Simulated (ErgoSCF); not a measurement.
**One shape, several levels: CH4S (SMILES CS)**

Wanted: a comparison of 5 runs (HF/STO-3G, HF/def2-SVP, PBE0/6-31G, PBE0/def2-SVP, B3LYP/6-311G**) of CH4S. 

Program for the calculation: ErgoSCF 3.8.

**What is known from experiment.**

The best-established values are the rotational constants of the main isotopologue, CH₃³²SH, from a global fit to the torsional states vₜ = 0, 1 and 2: A = 3.4279249 ± 0.0000017, B = 0.4320294 ± 0.0000032 and C = 0.4132203 ± 0.0000021 cm⁻¹ [1]. The work includes millimetre and submillimetre spectra of the gas, taken at room temperature and 20–40 µbar [1]. The constants belong to the rho-axis system, so calculated principal-axis values of A and B must be transformed before comparison; C is unaffected by that rotation.

The same fit gives the threefold term of the methyl torsional barrier as V₃ = 441.69136 ± 0.00024 cm⁻¹, and an earlier fit printed beside it is lower by about 0.25 cm⁻¹ [1]. A compiled value is 443.029 ± 0.07 cm⁻¹ [2]. These differences exceed the fitting errors, perhaps because V₃ depends on the other terms in the torsional model.

Reference works give a first ionisation potential of 9.440 ± 0.005 eV [3], a proton affinity of 773.4 kJ/mol [6] and a total dipole moment of 1.52 D [7]. The standard enthalpy of formation of the gas is listed as −22.34 [4] and −22.3 kJ/mol [5], which agree within rounding. Relative to a static calculation, zero-point motion lowers the proton affinity by roughly 20 kJ/mol and normally leaves B and C slightly below their equilibrium values.

The compiled bond lengths are old microwave results: C–S 1.8170 ± 0.0002 Å and S–H 1.3298 ± 0.004 Å [9]. The narrow C–S uncertainty does not cover the difference between effective and equilibrium structures. The C–H length of 1.1045 ± 0.002 Å [9] is doubtful, being longer than is usual for a methyl C–H bond. Also doubtful for the free molecule is the methyl proton shift of 2.00 ppm [8], since such shifts are commonly tabulated for solutions.

Sources

[1] "Rotational spectroscopy of methyl mercaptan CH$_3$$^{32}$SH at millimeter and submillimeter wavelengths" (2019, arXiv:1908.07790)
[2] a printed reference work, on internal rotation barriers of small gas-phase molecules
[3] a printed reference work, on ionization potentials of molecular species
[4] a printed reference work, on thermodynamic data of sulfur compounds
[5] a printed reference work, on standard thermodynamic properties of carbon compounds
[6] a printed reference work, on gas-phase proton affinities of small molecules
[7] a printed reference work, on selected electric dipole moments of small molecules
[8] a printed reference work, on organic acidities, proton shifts and infrared bands
[9] a printed reference work, on bond lengths and angles of small carbon compounds

The runs below aren't set against these values.

## Step 1: The system as given

The species is CH4S (6 atoms), meant as a singlet with charge 0. As SMILES, `CS`. The coordinates come from a GFN2-xTB relaxation.

Bond lengths: C1–S2 1.821 Å, C1–H3 1.086 Å, C1–H4 1.085 Å, C1–H5 1.086 Å, S2–H6 1.331 Å. Angles: C1–S2–H6 96.2°, S2–C1–H3 109.7°, S2–C1–H4 106.4°, S2–C1–H5 109.7°, H3–C1–H4 110.0°, H3–C1–H5 111.0°, H4–C1–H5 110.0°.

## Step 2: A single-point energy at HF/STO-3G (run 1)

Input file molecule.xyz:

```xyz
6

C     -0.147600    -0.292240    -0.383640
S      0.566370     0.045410     1.257020
H     -1.177690     0.050770    -0.412920
H     -0.111630    -1.368700    -0.517730
H      0.446400     0.196670    -1.149940
H      0.424140     1.368100     1.207200
```

Input file job.ego:

```
set_nthreads(1)
scf.output_mulliken_pop = 1
charge = 0
scf.use_diagonalization = 1
basis = "STO-3G"
scf.max_number_of_iterations = 120
tmpdir = "."
molecule "molecule.xyz"
run "HF"
```

The basis set STO-3G is read from a file made from the Basis Set Exchange's data (not shown).

Run with:

```bash
$ ergo job.ego
```

Standard output:

```text
[...]
INSC SCF_general constructor, number of basis functions: 18
[...]
INSC Energy   1 =       -373.06745360447
[...]
INDE E_LUMO =          0.45660671102
[...]
INSC Energy  15 =       -432.89493024296  ( diff     -0.000000000000114 )
[...]
RESC CONVERGED after  15 iterations.
RESC FINAL ENERGY:       -432.89493024296
[...]
INSC SCF: dipole_moment_x [atomic units] =      -0.15325107
INSC SCF: dipole_moment_y [atomic units] =       0.20316442
INSC SCF: dipole_moment_z [atomic units] =      -0.29722524
[...]
```

Wall time 0.97 s (1 thread of Arm Neoverse V2, shared host); peak memory 0.26 GiB.

## Step 3: A single-point energy at HF/def2-SVP (run 2)

Input file input.ego:

```
# single point, CH4S
set_nthreads(1)
scf.use_diagonalization = 1
tmpdir = "."
basis = "def2-SVP"
scf.output_mulliken_pop = 1
scf.max_number_of_iterations = 120
molecule_inline
C   -0.27892358  -0.55225356  -0.72497453
S    1.07028419   0.08581246   2.37542353
H   -2.22551156   0.09594140  -0.78030571
H   -0.21095013  -2.58646815  -0.97836791
H    0.84357374   0.37165244  -2.17307166
H    0.80150844   2.58533431   2.28127738
EOF
run "HF"
```

The basis set def2-SVP is read from a file made from the Basis Set Exchange's data (not shown).

Run with:

```bash
$ ergo input.ego
```

Standard output:

```text
[...]
INSC SCF_general constructor, number of basis functions: 52
[...]
INSC Energy   1 =       -175.65241691314
[...]
INDE E_LUMO =          0.16224123671
[...]
INSC Energy  25 =       -437.56645037585  ( diff     -0.000000000007049 )
[...]
RESC CONVERGED after  25 iterations.
RESC FINAL ENERGY:       -437.56645037585
[...]
INSC SCF: dipole_moment_x [atomic units] =      -0.27301599
INSC SCF: dipole_moment_y [atomic units] =       0.23792170
INSC SCF: dipole_moment_z [atomic units] =      -0.55422703
[...]
```

It took 8.4 s on 1 thread of Arm Neoverse V2, shared host; peak memory 0.26 GiB.

Runs 3 to 4 aren't shown in full; the table further down has their settings and results.

## Step 4: A single-point energy at B3LYP/6-311G(d,p) (run 5)

Input file geom.xyz:

```xyz
6

C     -0.147600    -0.292240    -0.383640
S      0.566370     0.045410     1.257020
H     -1.177690     0.050770    -0.412920
H     -0.111630    -1.368700    -0.517730
H      0.446400     0.196670    -1.149940
H      0.424140     1.368100     1.207200
```

Input file run.inp:

```
# CH4S, B3LYP-G
set_nthreads(1)
scf.output_mulliken_pop = 1
XC.radint = 1e-11
tmpdir = "."
basis = "6-311G**"
XC.angint = 41
scf.use_diagonalization = 1
scf.max_number_of_iterations = 120
XC.sparse_mode = 0
molecule "geom.xyz"
run "B3LYP-G"
```

The basis set 6-311G** is read from a file made from the Basis Set Exchange's data (not shown).

Run with:

```bash
$ ergo < run.inp
```

Standard output:

```text
[...]
INDF Weighted mixed functional:
[...]
INSC Energy   1 =       -208.11365166684
[...]
INDE E_LUMO =          0.00887775865
[...]
INSC Energy  16 =       -438.74213669098  ( diff     -0.000000000001023 )
[...]
RESC CONVERGED after  16 iterations.
RESC FINAL ENERGY:       -438.74213669098
[...]
INSC SCF: dipole_moment_x [atomic units] =      -0.28210108
INSC SCF: dipole_moment_y [atomic units] =       0.23814220
INSC SCF: dipole_moment_z [atomic units] =      -0.57418077
[...]
```

Run time: 13 s. Hardware: 1 thread of Arm Neoverse V2, shared host; peak memory 0.26 GiB.

## Step 5: Overview of the runs

```tsv
run	level	integration grid	radint	energy (Eh)	dipole moment (D)	wall time
1	HF/STO-3G	–	–	-432.894930	0.99	0.97 s
2	HF/def2-SVP	–	–	-437.566450	1.68	8.4 s
3	PBE0/6-31G	Turbo	1e-11	-438.444751	2.10	3.6 s
4	PBE0/def2-SVP	Turbo	1e-11	-438.350448	1.62	8.7 s
5	B3LYP/6-311G**	Turbo	1e-11	-438.742137	1.74	13 s
```

## Step 6: Outcome

```
            quantity          value
 run 5: total energy  -438.74214 Eh
run 5: dipole moment         1.74 D
```

What this shows: The dipole moment (its size) runs from 0.99 D (HF/STO-3G) to 2.10 D (PBE0/6-31G). The two ends differ in method and basis. Totals of different functionals can't be ranked against each other. In run 1 the basis is minimal, so the values are rough. All runs together took 34 s, the longest 13 s.
